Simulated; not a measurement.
**YZn2 and its elements: formation energy from the elements**

The task is a formation energy from the elements, for YZn2 and its elements.

The COD entry's cell or inner coordinates are ideal or old and differ from later refinements, so a difference from it is no clean test against experiment.

All numbers are computed with an electronic-structure code through its Python package. Level of theory: DFT LDA, plane waves, PAW.

**What was measured.**

The stable form of yttrium under ordinary conditions is the hcp α phase. Its hexagonal cell is given in a reference work as a = 3.65 Å and c = 5.73 Å [3]. A measurement on yttrium foil by EXAFS at the Y K-edge gives a first-shell Y–Y distance of 3.61 ± 0.01 Å, fitted as one shell of 12 neighbours [7]. In the hcp cell these are six neighbours at the distance a and six slightly closer ones, so the fitted distance is an average over the two sets and agrees with the cell.

The energy needed to separate the crystal into atoms comes from reference works. One gives 100.49 kcal/mol at 0 K and 100.7 kcal/mol at 298.15 K [2]; the difference of about 0.2 kcal/mol reflects the larger heat content of the gas. The formation enthalpy of the atomic gas is also given as 421.3 kJ/mol [1], which matches the room-temperature value. Cohesive energies are listed as 4.37 eV/atom at 0 K, relative to neutral ground-state atoms [5], and as 100.8 kcal/mol [6]; these are the same value in different units. A static calculation leaves out the zero-point motion of the crystal, and its cohesive energy should therefore be compared with the 0 K value raised by roughly 0.02 eV/atom.

The standard entropy at 298 K is 44.4 J/(mol K) [4]. The transition from the α phase to the bcc β phase, which takes place on heating shortly below the melting point, has a compiled enthalpy of 4.99 kJ/mol [4], also given as 5.0 kJ/mol [11].

The compiled densities are 4.47 g/cm³ [10], 4.457 g/cm³ [8] and 4.478 g/cm³ [9]. The first is the usual value and agrees with the cell above; the other two are slightly off, one low and one high.

Sources

[1] a printed reference work, on standard thermodynamic data of minerals and elements
[2] a printed reference work, on thermochemical properties of yttrium and zinc compounds
[3] a printed reference work, on periodic table of element crystal structure data
[4] a printed reference work, on thermodynamic properties of rare-earth metals
[5] a printed reference work, on covalent crystals and cohesive energies of elements
[6] a printed reference work, on crystal bonding, cohesive energies and elasticity of elements
[7] "Local Environment of Sc and Y Dopant Ions in Aluminum Nitride Thin Films" (2024, doi:10.1021/acsaelm.3c01390)
[8] a printed reference work, on nodularising agents and rare earths for cast iron
[9] a printed reference work, on physical and magnetic constants of rare-earth metals
[10] a printed reference work, on physical constants of elements and simple compounds
[11] a printed reference work, on enthalpies of polymorphic transitions in elements and compounds

The values used for the comparison:

From a printed reference work, data compilation, for a bulk crystal of Y: lattice constant a 3.65 Å; lattice constant c 5.73 Å.

How close the calculation comes is told below.

**1. The structure**

YZn2 Fd-3m: It takes space group Fd-3m (No. 227, cubic). The conventional cell has a = 7.674 Å, b = 7.674 Å, c = 7.674 Å, α = 90.00°, β = 90.00°, γ = 90.00°. Y (site symmetry -43m) has 12 Zn at 3.18 Å and 4 Y at 3.32 Å as nearest neighbours. Zn (site symmetry -3m) is surrounded by 6 Zn at 2.71 Å.

Y P6_3/mmc: Symmetry: P6_3/mmc, No. 194, hexagonal system. Conventional cell: a = 3.647 Å, b = 3.647 Å, c = 5.731 Å, α = 90.00°, β = 90.00°, γ = 120.00°. Around Y (site symmetry -6m2) lie 12 Y at 3.56 to 3.65 Å.

Zn P6_3/mmc: Symmetry: P6_3/mmc, No. 194, hexagonal system. The conventional cell has a = 2.670 Å, b = 2.670 Å, c = 4.966 Å, α = 90.00°, β = 90.00°, γ = 120.00°. Around Zn (site symmetry -6m2) lie 12 Zn at 2.67 to 2.92 Å.

yzn2_yzn2.extxyz, read by the script:

```xyz
6
Lattice="0.0 3.83690832 3.83690832 3.83690832 0.0 3.83690832 3.83690832 3.83690832 0.0" Properties=species:S:1:pos:R:3 pbc="T T T"
Y     0.00000000    0.00000000    0.00000000
Y     1.91845416    1.91845416    1.91845416
Zn    4.79613540    2.87768124    2.87768124
Zn    2.87768124    4.79613540    2.87768124
Zn    2.87768124    2.87768124    4.79613540
Zn    4.79613540    4.79613540    4.79613540
```

The script reads yzn2_y.cif:

```cif
data_Y
_cell_length_a 3.647400
_cell_length_b 3.647400
_cell_length_c 5.730600
_cell_angle_alpha 90.00000
_cell_angle_beta 90.00000
_cell_angle_gamma 120.00000
_symmetry_space_group_name_H-M 'P 1'
_symmetry_Int_Tables_number 1
loop_
_symmetry_equiv_pos_as_xyz
'x, y, z'
loop_
_atom_site_label
_atom_site_type_symbol
_atom_site_fract_x
_atom_site_fract_y
_atom_site_fract_z
Y1 Y    0.333333    0.666667    0.250000
Y2 Y    0.666667    0.333333    0.750000
```

Input file yzn2_zn.cif:

```cif
data_Zn
_cell_length_a 2.670000
_cell_length_b 2.670000
_cell_length_c 4.966000
_cell_angle_alpha 90.00000
_cell_angle_beta 90.00000
_cell_angle_gamma 120.00000
_symmetry_space_group_name_H-M 'P 1'
_symmetry_Int_Tables_number 1
loop_
_symmetry_equiv_pos_as_xyz
'x, y, z'
loop_
_atom_site_label
_atom_site_type_symbol
_atom_site_fract_x
_atom_site_fract_y
_atom_site_fract_z
Zn1 Zn    0.333333    0.666667    0.250000
Zn2 Zn    0.666667    0.333333    0.750000
```

**2. The script**

File yzn2_formation.py:

```python
# -*- coding: utf-8 -*-
"""Heat of formation of YZn2 at zero temperature, after relaxing cells and atoms."""

from collections import Counter
import warnings

import dft
from ase.io import read
import numpy as np

CUTOFF_EV = 420
SCF_TOL = 1e-07
K_SPACING = 0.39
SMEARING = "fermi_dirac"
WIDTH_EV = 0.05


def solve(name, crystal):
    calc = crystal.calculation()
    calc = calc.initial_density(normalization="cell")
    calc = calc.accuracy("medium")
    calc = calc.mixing("msr1").functional(dft.Functional.LDA)
    calc = calc.basis(CUTOFF_EV)
    calc = calc.scf(tolerance=SCF_TOL, lower_state_search="off")
    calc = calc.kpoints(spacing=K_SPACING)
    calc = calc.occupations(SMEARING, width=WIDTH_EV).stress()
    calc = calc.relax(force_tolerance=0.02, cell=True)
    return calc.run()


def counts(outcome):
    return Counter(site.symbol for site in outcome.lattice.sites)

def formation_energy(outcome, mu):
    n = counts(outcome)
    return (outcome.report["energy_sigma0_ev"] - sum(k * mu[element] for element, k in n.items())) / sum(n.values())


def volume_per_atom(outcome):
    return abs(np.linalg.det(outcome.lattice.cell_ang)) / len(outcome.lattice.sites)

warnings.simplefilter("ignore", dft.DeckWarning)

phases = {}
yzn2 = dft.Crystal.from_extxyz("yzn2_yzn2.extxyz")
phases["YZn2"] = yzn2
atoms = read("yzn2_y.cif")
y = dft.Crystal.from_ase(atoms)
phases["Y"] = y
atoms = read("yzn2_zn.cif")
zn = dft.Crystal.from_ase(atoms)
phases["Zn"] = zn

done = {}
for name, crystal in phases.items():
    done[name] = solve(name, crystal)
    print(f"{name}: {done[name].report['energy_sigma0_ev']:.4f} eV, {len(done[name].lattice.sites)} atoms")

# chemical potentials of the elements at zero temperature
references = {"Y": "Y", "Zn": "Zn"}
mu = {element: done[name].report["energy_sigma0_ev"] / len(done[name].lattice.sites) for element, name in references.items()}

target = done["YZn2"]
heat = formation_energy(target, mu)
for element, value in mu.items():
    print(f"mu({element}) = {value:.4f} eV from {references[element]}, {volume_per_atom(done[references[element]]):.2f} A^3/atom")
print(f"formation energy of YZn2: {heat:.4f} eV/atom = {96.4853 * heat:.1f} kJ/mol of atoms")
```

**3. The input behind the calls**

The package turns the script's settings into the engine's input (first run):

```yaml
crystal:
  lattice:
    - [0.0, 3.83690832, 3.83690832]
    - [3.83690832, 0.0, 3.83690832]
    - [3.83690832, 3.83690832, 0.0]
  atoms:
    - { symbol: "Y", position: [0.0, 0.0, 0.0] }
    - { symbol: "Y", position: [0.25, 0.25, 0.25] }
    - { symbol: Zn, position: [0.12499999999999997, 0.625, 0.625] }
    - { symbol: Zn, position: [0.625, 0.12499999999999997, 0.625] }
    - { symbol: Zn, position: [0.625, 0.625, 0.12499999999999997] }
    - { symbol: Zn, position: [0.625, 0.625, 0.625] }
accuracy: medium
basis:
  ecutwfc: 420.0
kpoints:
  mp_grid:
    kspacing: 0.39
hamiltonian:
  xc: lda
scf:
  convergence:
    dr2_threshold: 1.0e-07
  lower_state_search: "off"
  mixing:
    algorithm: msr1
  occupations:
    method: fermi_dirac
    width: 0.05
  initial_density:
    normalization: cell
relax:
  f_tol: 0.02
  cell: {}
output:
  stress: true
```

**4. Launch**

On the command line:

```
$ python yzn2_formation.py
```

Log:

```text
YZn2: -20478.3300 eV, 6 atoms
Y: -7491.1526 eV, 2 atoms
Zn: -6492.5801 eV, 2 atoms
mu(Y) = -3745.5763 eV from Y, 29.59 A^3/atom
mu(Zn) = -3246.2900 eV from Zn, 13.59 A^3/atom
formation energy of YZn2: -0.3362 eV/atom = -32.4 kJ/mol of atoms
```

It took 7 s on 1 thread of AMD EPYC 9R45 (Zen 5), shared host; peak memory 0.51 GiB.

**5. What changed from run to run**

The engine's inputs for the other runs:

Run 2, against run 1:

```diff
@@ -3,3 +3,3 @@
-    - [0.0, 3.83690832, 3.83690832]
-    - [3.83690832, 0.0, 3.83690832]
-    - [3.83690832, 3.83690832, 0.0]
+    - [3.6474, 0.0, 0.0]
+    - [-1.8236999999999992, 3.158741057763362, 0.0]
+    - [0.0, 0.0, 5.7306]
@@ -7,6 +7,2 @@
-    - { symbol: "Y", position: [0.0, 0.0, 0.0] }
-    - { symbol: "Y", position: [0.25, 0.25, 0.25] }
-    - { symbol: Zn, position: [0.12499999999999997, 0.625, 0.625] }
-    - { symbol: Zn, position: [0.625, 0.12499999999999997, 0.625] }
-    - { symbol: Zn, position: [0.625, 0.625, 0.12499999999999997] }
-    - { symbol: Zn, position: [0.625, 0.625, 0.625] }
+    - { symbol: "Y", position: [0.333333, 0.6666670000000001, 0.25] }
+    - { symbol: "Y", position: [0.666667, 0.333333, 0.75] }
```

Run 3, against run 1:

```diff
@@ -3,3 +3,3 @@
-    - [0.0, 3.83690832, 3.83690832]
-    - [3.83690832, 0.0, 3.83690832]
-    - [3.83690832, 3.83690832, 0.0]
+    - [2.67, 0.0, 0.0]
+    - [-1.3349999999999993, 2.312287828104451, 0.0]
+    - [0.0, 0.0, 4.966]
@@ -7,6 +7,2 @@
-    - { symbol: "Y", position: [0.0, 0.0, 0.0] }
-    - { symbol: "Y", position: [0.25, 0.25, 0.25] }
-    - { symbol: Zn, position: [0.12499999999999997, 0.625, 0.625] }
-    - { symbol: Zn, position: [0.625, 0.12499999999999997, 0.625] }
-    - { symbol: Zn, position: [0.625, 0.625, 0.12499999999999997] }
-    - { symbol: Zn, position: [0.625, 0.625, 0.625] }
+    - { symbol: Zn, position: [0.333333, 0.666667, 0.25] }
+    - { symbol: Zn, position: [0.6666670000000001, 0.333333, 0.75] }
```

**6. The engine's runs**

From the records of these 3 runs:

```tsv
run	system	space group at the end	energy (eV/atom)	from the elements (meV/atom)	final volume (Å³/atom)	pressure (GPa)	SCF cycles in all	CPU time (s)
1	YZn2 (6 atoms)	Fd-3m	-3413.0550	-336.2	17.54	-0.02	31	4
2	Y (2 atoms)	P6_3/mmc	-3745.5763	0.0	29.59	0.01	15	0.83
3	Zn (2 atoms)	P6_3/mmc	-3246.2900	0.0	13.59	-0.03	30	1.4
```

Energies are extrapolated to zero smearing width, as in the script. Totals carry meaning only in balanced differences at one level of theory.

**7. Path of the relaxation of run 1**

Step by step:

```csv
step,energy from step 1 (eV/cell),largest force component (eV/Å),pressure (GPa),volume (Å³)
1,0.0000,0.0000,-5.23,112.97
2,-0.1293,0.0000,1.41,103.58
3,-0.1360,0.0000,-0.16,105.43
4,-0.1361,0.0000,0.00,105.24
5,-0.1350,0.0000,-0.02,105.24
```

Step 1 is the start. Step 5 repeats the geometry before it on a plane-wave basis chosen anew for that cell, so its energy need not be comparable with the rows above.

Lengths and angles in the start's conventional setting:

|  | before | after | change |
| --- | --- | --- | --- |
| a (Å) | 7.674 | 7.494 | -2.3 % |
| b (Å) | 7.674 | 7.494 | -2.3 % |
| c (Å) | 7.674 | 7.494 | -2.3 % |
| volume (Å³/atom) | 18.83 | 17.54 | -6.8 % |
| shortest distance (Å) | 2.713 | 2.650 | -2.3 % |
| space group (0.01 Å) | Fd-3m | Fd-3m | same |

Forces and stress were held to the start's 48 operations: a distortion of lower symmetry was not tested.

**8. The relaxation of run 2, step by step**

The steps of the relaxation:

| step | energy from step 1 (eV/cell) | largest force component (eV/Å) | pressure (GPa) | volume (Å³) |
| --- | --- | --- | --- | --- |
| 1 | 0.0000 | 0.0000 | -4.15 | 66.02 |
| 2 | -0.0960 | 0.0000 | -0.07 | 59.28 |
| 3 | -0.0960 | 0.0000 | 0.01 | 59.17 |
| 4 | -0.0959 | 0.0000 | 0.01 | 59.17 |

Step 1 is the start. Step 4 repeats the geometry before it on a plane-wave basis chosen anew for that cell, so its energy need not be comparable with the rows above.

|  | before | after | change |
| --- | --- | --- | --- |
| a (Å) | 3.647 | 3.521 | -3.5 % |
| b (Å) | 3.647 | 3.521 | -3.5 % |
| c (Å) | 5.731 | 5.511 | -3.8 % |
| volume (Å³/atom) | 33.01 | 29.59 | -10.4 % |
| shortest distance (Å) | 3.556 | 3.424 | -3.7 % |
| space group (0.01 Å) | P6_3/mmc | P6_3/mmc | same |

Forces and stress were held to the start's 24 operations: a distortion of lower symmetry was not tested.

**9. Summary of results**

| quantity | value |
| --- | --- |
| formation energy | -0.3362 eV/atom |
| runs compared | 3 |
| energy of YZn2 (run 1) from the elements | -336 meV/atom |

In words: The formation energy is negative: it is stable against its elements at zero temperature, which says nothing yet of competing compounds. The formation energy is -0.336 eV an atom (-32.4 kJ per mole of atoms), so YZn2 lies below the reference phases. In run 1, over 3 moves the cell shrank by 6.8 % in volume, and the space group stayed Fd-3m. Measured lattice constant a of Y: 3.65 Å (a printed reference work, data compilation). This calculation gives 3.521 Å (-3.5 %). Against the measured lattice constant c of Y, 5.73 Å (a printed reference work, data compilation), the calculated 5.511 Å is off by -3.8 %. That is the cell relaxed with LDA, without thermal expansion or zero-point motion. In run 2, over 2 moves the cell shrank by 10.4 % in volume, and the space group stayed P6_3/mmc. What to keep in mind:
- No spin polarisation was allowed.
- For the metals among these cells the mesh is coarse, so their volumes and pressures are rough.
- The program warned that this SCF threshold is loose for forces or stresses.
- The compound is the structure given, not necessarily its lowest; energies are at zero temperature, with no correction for gases. A semilocal functional's error on such energies is often 0.05 to 0.1 eV an atom, and 0.1 to 0.3 eV against gases such as O2 or F2.
- The script silences the warnings on its input, which a real study should read.
